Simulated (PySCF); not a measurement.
**One shape, several levels: NO2 (nitrogen dioxide)**

Wanted: a comparison of 6 runs (UHF/STO-3G, UB3LYP/6-31G*, U-wB97M-V/cc-pVTZ, UB2PLYP/cc-pVTZ, USCS-MP2/cc-pVTZ, UCCSD(T)/cc-pVTZ) of NO2 (nitrogen dioxide). 

The results are computed with PySCF 2.14.0.

1 further run of the same task is left out (set aside as unsound or not needed).

**What is known from experiment.**

Nitrogen dioxide is a bent molecule. In the gas phase, a compiled structure gives an N–O bond length of 1.188 ± 0.005 Å and an O–N–O angle of 134.10 ± 0.25° [4].

Its compiled enthalpy of formation from the elements, for the ideal gas at 0 K, is 8.59 ± 0.2 kcal/mol [1]. At 298 K, reference works give 34.23 ± 0.5 kJ/mol [2] and 7.93 kcal/mol [3]. The second of these is about 33 kJ/mol, so the two differ by roughly 1 kJ/mol, more than the uncertainty attached to the first. The molar heat capacity of the gas at constant volume is listed as 6.9 cal/(mol K) at room temperature [8].

The first adiabatic ionisation energy is 9.586 ± 0.002 eV [6] and the electron affinity 2.273 eV [7], both compiled values. The gas-phase proton affinity is tabulated as 591.0 kJ/mol [5]. For the oxygen 1s level, a compilation of gas-phase photoelectron data gives a binding energy of 541.3 eV [11].

The permanent electric dipole moment is listed as 0.316 × 10⁻¹⁸ esu cm, and the mean polarisability volume as 30.2 × 10⁻²⁵ cm³ [9].

In the near infrared, the ν₁+3ν₃ combination band of the main isotopologue, ¹⁶O¹⁴N¹⁶O, is centred at 5984.7 cm⁻¹, a value quoted from earlier work [10]. The same band of ¹⁸O¹⁴N¹⁸O was first observed at 5854 cm⁻¹, with a Fourier-transform spectrometer coupled to an optical cavity that lengthens the absorption path [10]. That measurement was made at room temperature on a gas mixture at a total pressure of 8.2 mbar, prepared by oxygen exchange between NO₂ and H₂¹⁸O [10]. Replacing both oxygen atoms thus lowers the band centre by about 131 cm⁻¹. Because of anharmonicity, both centres lie below the corresponding sums of harmonic wavenumbers.

Sources

[1] a printed reference work, on enthalpies of formation of small gas molecules
[2] a printed reference work, on thermodynamic properties of minerals and nitrogen compounds
[3] a printed reference work, on thermochemical properties of nickel, niobium and nitrogen compounds
[4] a printed reference work, on bond lengths and angles of inorganic molecules
[5] a printed reference work, on gas-phase proton affinities and ionisation energies
[6] a printed reference work, on ionisation energies of gas-phase atoms and small molecules
[7] a printed reference work, on electron affinities and ionization of atoms and molecules
[8] a printed reference work, on kinetic theory and specific heats of gases
[9] a printed reference work, on physical properties of adsorbate gases and vapors
[10] "Experimental observation of the ν1+3ν3 combination bands of 16O14N18O and 18O14N18O in the near infrared spectral region" (2024, doi:10.1016/j.heliyon.2024.e24853)
[11] a printed reference work, on core-level binding energies from photoelectron spectroscopy

The runs below aren't set against these values.

### Step 1. Starting point

The species is NO2 (3 atoms), meant as a doublet with charge 0. SMILES: `[O]N=O`. Geometry: relaxed at GFN2-xTB.

Bond lengths: O1–N2 1.181 Å, N2–O3 1.181 Å. Angles: O1–N2–O3 137.9°.

### Step 2. The energy at UHF/STO-3G (run 1)

Input file job.py:

```python
from pyscf import gto

mol = gto.M(
    atom='O 0.201690 -1.092400 -0.004860; N -0.247880 -0.008390 -0.136210; O 0.046180 1.100790 0.141070',
    verbose=3,
    spin=1,
    basis='sto-3g',
    max_memory=1860,
)

myscf = mol.UHF()
myscf.conv_tol = 1e-10
myscf.kernel()
if not myscf.converged:
    myscf = myscf.newton().run(myscf.mo_coeff, myscf.mo_occ)

energy = myscf.e_tot
print('E = %.10f Eh' % energy)
```

Run with:

```bash
$ OMP_NUM_THREADS=1 python job.py
```

The log of the run:

```text
converged SCF energy = -201.264925167855  <S^2> = 0.7598703  2S+1 = 2.0098461
E = -201.2649251679 Eh
```

Wall time 0.69 s (1 thread of Arm Neoverse V2, shared host); peak memory 0.11 GiB.

### Step 3. A single-point energy at UB3LYP/6-31G(d) (spherical functions) (run 2)

Input file run.py:

```python
from pyscf import gto, dft

mol = gto.Mole()
mol.atom = 'O 0.201690 -1.092400 -0.004860; N -0.247880 -0.008390 -0.136210; O 0.046180 1.100790 0.141070'
mol.verbose = 4
mol.spin = 1
mol.max_memory = 1860
mol.basis = '6-31g*'
mol.charge = 0
mol.build()

ks = dft.UKS(mol, xc='b3lyp')
ks.grids.level = 5
ks.conv_tol = 1e-10
ks.kernel()
if not ks.converged:
    ks = ks.newton().run(ks.mo_coeff, ks.mo_occ)

energy = ks.e_tot
print('Final energy', energy)
```

Run with:

```bash
$ OMP_NUM_THREADS=1 python run.py
```

The log of the run:

```text
PySCF version 2.14.0

[... 52 lines left out ...]
WARN: HOMO -0.192682311400454 >= LUMO -0.192682311400453
[... 46 lines left out ...]
converged SCF energy = -205.066092098672  <S^2> = 0.75292722  2S+1 = 2.0029251
Final energy -205.06609209867162
```

Run time: 6.3 s. Hardware: 1 thread of Arm Neoverse V2, shared host; peak memory 0.26 GiB.

### Step 4. A single-point energy at U-wB97M-V/cc-pVTZ (run 3)

Input file input.py:

```python
from pyscf import gto, dft

system = gto.M(
    atom='''
O        0.201690      -1.092400      -0.004860
N       -0.247880      -0.008390      -0.136210
O        0.046180       1.100790       0.141070
''',
    spin=1,
    max_memory=1860,
    basis='cc-pvtz',
    charge=0,
    verbose=4,
)

calc0 = dft.UKS(system, xc='wb97m-v')
calc0.nlcgrids.level = 1
calc0.conv_tol = 1e-10
calc0.grids.level = 5
calc0.kernel()
if not calc0.converged:
    calc0 = calc0.newton().run(calc0.mo_coeff, calc0.mo_occ)

e_final = calc0.e_tot
print('E(%s) = %.9f' % ('WB97M-V', e_final))
```

Run with:

```bash
$ OMP_NUM_THREADS=1 python input.py
```

The log of the run:

```text
PySCF version 2.14.0

[... 62 lines left out ...]
WARN: HOMO -0.165288121032555 >= LUMO -0.165288121032551
[... 50 lines left out ...]
converged SCF energy = -205.099479531345  <S^2> = 0.75317068  2S+1 = 2.0031682
E(WB97M-V) = -205.099479531
```

Run time: 51 s. Hardware: 1 thread of Arm Neoverse V2, shared host; peak memory 0.49 GiB.

Runs 4 to 5 aren't shown in full; the table further down has their settings and results.

### Step 5. A single-point energy at UCCSD(T)/cc-pVTZ (run 6)

Input file input.py:

```python
from pyscf import gto, scf, cc

system = gto.Mole()
system.atom = '''
O        0.201690      -1.092400      -0.004860
N       -0.247880      -0.008390      -0.136210
O        0.046180       1.100790       0.141070
'''
system.basis = 'cc-pvtz'
system.max_memory = 1860
system.spin = 1
system.verbose = 3
system.charge = 0
system.build()

mf = scf.UHF(system)
mf.conv_tol = 1e-10
mf.kernel()
if not mf.converged:
    mf = mf.newton().run(mf.mo_coeff, mf.mo_occ)

mycc = cc.CCSD(mf, frozen=3)
mycc.kernel()
e_t = mycc.ccsd_t()
etot = mycc.e_tot + e_t
print(f'total energy: {etot:.8f} hartree')
```

Run with:

```bash
$ OMP_NUM_THREADS=1 python input.py
```

The log of the run:

```text
converged SCF energy = -204.112895004524  <S^2> = 0.76835331  2S+1 = 2.0182699
E(UCCSD) = -204.7638773194006  E_corr = -0.6509823148763816
UCCSD(T) correction = -0.0348062520855248
total energy: -204.79868357 hartree
```

It took 2.1 min on 1 thread of Arm Neoverse V2, shared host; peak memory 2.6 GiB.

### Step 6. The series

| run | level | integration grid | nlc grid | energy (Eh) | dipole moment (D) of the reference | HOMO energy (eV) | LUMO energy (eV) | wall time |
| --- | --- | --- | --- | --- | --- | --- | --- | --- |
| 1 | UHF/STO-3G | – | – | -201.264925 | 0.20 | -9.58 | 5.42 | 0.69 s |
| 2 | UB3LYP/6-31G* (spherical functions) | 5 | – | -205.066092 | 0.27 | -7.31 | -3.31 | 6.3 s |
| 3 | U-wB97M-V/cc-pVTZ | 5 | 1 | -205.099480 | 0.30 | -10.15 | -1.00 | 51 s |
| 4 | UB2PLYP/cc-pVTZ | 5 | – | -205.028705 | 0.41 | -9.93 | -1.59 | 19 s |
| 5 | USCS-MP2/cc-pVTZ | – | – | -204.752444 | 0.62 | -13.28 | 1.54 | 3 s |
| 6 | UCCSD(T)/cc-pVTZ | – | – | -204.798684 | 0.62 | -13.28 | 1.54 | 2.1 min |

### Step 7. Outcome

| quantity | value |
| --- | --- |
| run 6: total energy | -204.79868 Eh |
| run 6: dipole moment (Hartree–Fock density) | 0.62 D |
| run 6: HOMO energy (Hartree–Fock orbitals) (highest over α and β) | -13.28 eV |
| run 6: LUMO energy (Hartree–Fock orbitals) (lowest over α and β) | 1.54 eV |
| run 6: correlation energy (3 core orbitals frozen) | -685.8 mEh |
| run 6: (T) correction | -34.81 mEh |
| run 6: ⟨S²⟩ of the reference determinant | 0.768 |
| run 6: T1 diagnostic | 0.023 |

What this shows: Over runs 1, 2, 3, 4 the dipole moment (its size) runs from 0.20 D (UHF/STO-3G) to 0.41 D (UB2PLYP/cc-pVTZ). The two ends differ in method and basis. A double hybrid's value is that of its SCF part. Totals of different functionals can't be ranked against each other. In run 1 the basis is minimal, so the values are rough. All runs together took 3.5 min, the longest 2.1 min.
